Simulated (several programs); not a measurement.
# What each method gives for CaC₂ (I4/mmm)

Measured values to be reproduced:
- volume: 15.9 Å³ an atom (from the lattice constants; a of two-molecule tetragonal cell; a printed reference work on crystal structures of tetragonal calcium carbide type compounds)

CaC₂ (I4/mmm) from a database of computed structures, relaxed with r2SCAN in the unnamed code, was computed with several methods. Space group I4/mmm (No. 139), tetragonal; conventional cell a = 3.867 Å, c = 6.393 Å, 15.93 Å³ an atom. Ca has 10 C at 2.57–2.80 Å; C has 1 C at 1.25 Å and 5 Ca at 2.57–2.80 Å. (Simulation; spin polarisation is off.)

```cif
data_structure
_symmetry_space_group_name_H-M 'P 1'
_symmetry_Int_Tables_number 1
_cell_length_a 4.2062
_cell_length_b 4.2062
_cell_length_c 4.2062
_cell_angle_alpha 125.275
_cell_angle_beta 125.275
_cell_angle_gamma 81.083
_cell_volume 47.79
loop_
_atom_site_label
_atom_site_type_symbol
_atom_site_fract_x
_atom_site_fract_y
_atom_site_fract_z
_atom_site_occupancy
Ca1 Ca 0.00000 0.00000 0.00000 1
C1 C 0.59791 0.59791 0.00000 1
C2 C 0.40209 0.40209 0.00000 1
```

Gaps and times are for a single point on this cell; volume and bulk modulus come from each method's own relaxation or energy curve at fixed shape, which is too stiff where a cell has free coordinates or axes. Times are rough, from shared hosts (Arm Neoverse V2; Intel Xeon 6975P-C). A double dagger marks a value from a curve with shape and coordinates held. A star marks a curve whose lowest point is an end point. PM6 (MOPAC), PM7 (MOPAC), GFN1-xTB (tblite), GFN2-xTB (tblite) treat a cluster of cells at its zone centre, which samples few k points: where these miss a band edge, the gap comes out too large for that reason alone. Gaps from k meshes are read at a limited set of points (mesh, symmetry points, PBE's band edges), so each method's own least gap may be somewhat smaller. xTB and the PM methods were fitted mostly to molecules, and can miss a solid's gap by electronvolts. Minimal bases can be far off for gaps. Times of the plane-wave ladder aren't listed, since it ran on unlike processors and cards. GLLB-SC's gap includes the derivative discontinuity. G0W0 is at finite bands, cutoff and mesh. d marks a direct gap, i an indirect one (no mark: not told apart), a dash a value that wasn't computed or didn't pass its checks.

```csv
method,kind,gap (eV),own volume (Å³/atom),bulk modulus (GPa),atoms computed,processor time
PBEsol,semilocal,–,15.42,–,3,–
light PBE (260 eV and a coarse mesh),light plane-wave,1.25 i,–,–,3,0.62 s
LDA,semilocal,1.18 i,14.78,–,3,–
PBE,semilocal,1.34 i,16.12,93‡,3,–
PM7 (MOPAC),semi-empirical,8.79,–,–,cluster,–
PM6 (MOPAC),semi-empirical,8.77,–,–,cluster,–
GFN1-xTB (tblite),tight binding,0.88,15.20‡,90‡,cluster,–
PBE/SZV (CP2K),small basis,2.07 i,16.58‡,102‡,3,–
r2SCAN,semilocal,1.66 i,15.93,99‡,3,–
GFN2-xTB (tblite),tight binding,1.32,14.18*‡,82*‡,cluster,–
GLLB-SC (GPAW),model potential,3.12,–,–,3,–
PBE/DZVP (CP2K),small basis,1.24 i,16.12‡,97‡,3,–
LC-ωPBE,hybrid,7.90 i,–,–,3,–
PBE0,hybrid,3.35 i,–,–,3,–
HSE06,hybrid,2.61 i,16.01,–,3,–
Hartree-Fock,exact exchange,9.52 i,–,–,3,–
DDH-PBE0,hybrid,3.37 i,–,–,3,–
G0W0@LDA (140 eV screening cutoff),many-body,3.02,–,–,3,–
G0W0@HSE06 (140 eV screening cutoff),many-body,3.75,–,–,3,–
G0W0@r2SCAN (210 eV screening cutoff),many-body,3.47,–,–,3,–
G0W0@PBE (220 eV screening cutoff),many-body,3.18,–,–,3,–
```

Against HSE06 (2.61 eV) and with closed or daggered gaps left aside, the nearest gap at the points sampled is that of G0W0@LDA (140 eV screening cutoff) (+0.41 eV) and the farthest that of Hartree-Fock (+6.91 eV). HSE06 is only a yardstick of convenience, and nearness to it can be luck.

Volumes against r2SCAN's: PBEsol -3.2 %, LDA -7.2 %, PBE +1.2 %, HSE06 +0.5 %.

Runs without a result: PBE/single zeta (GPAW) (single point).

Comparison with experiment:
- Volume, measured 15.9 Å³ an atom: PBEsol -3.1 %, LDA -7.1 %, PBE +1.4 %, r2SCAN +0.2 %, HSE06 +0.7 %.
The calculations are for a static lattice; samples hold vibrations, temperature and, in optical gaps, excitons. A measured value is shown where most reports agree with it, and only for the quantities listed.
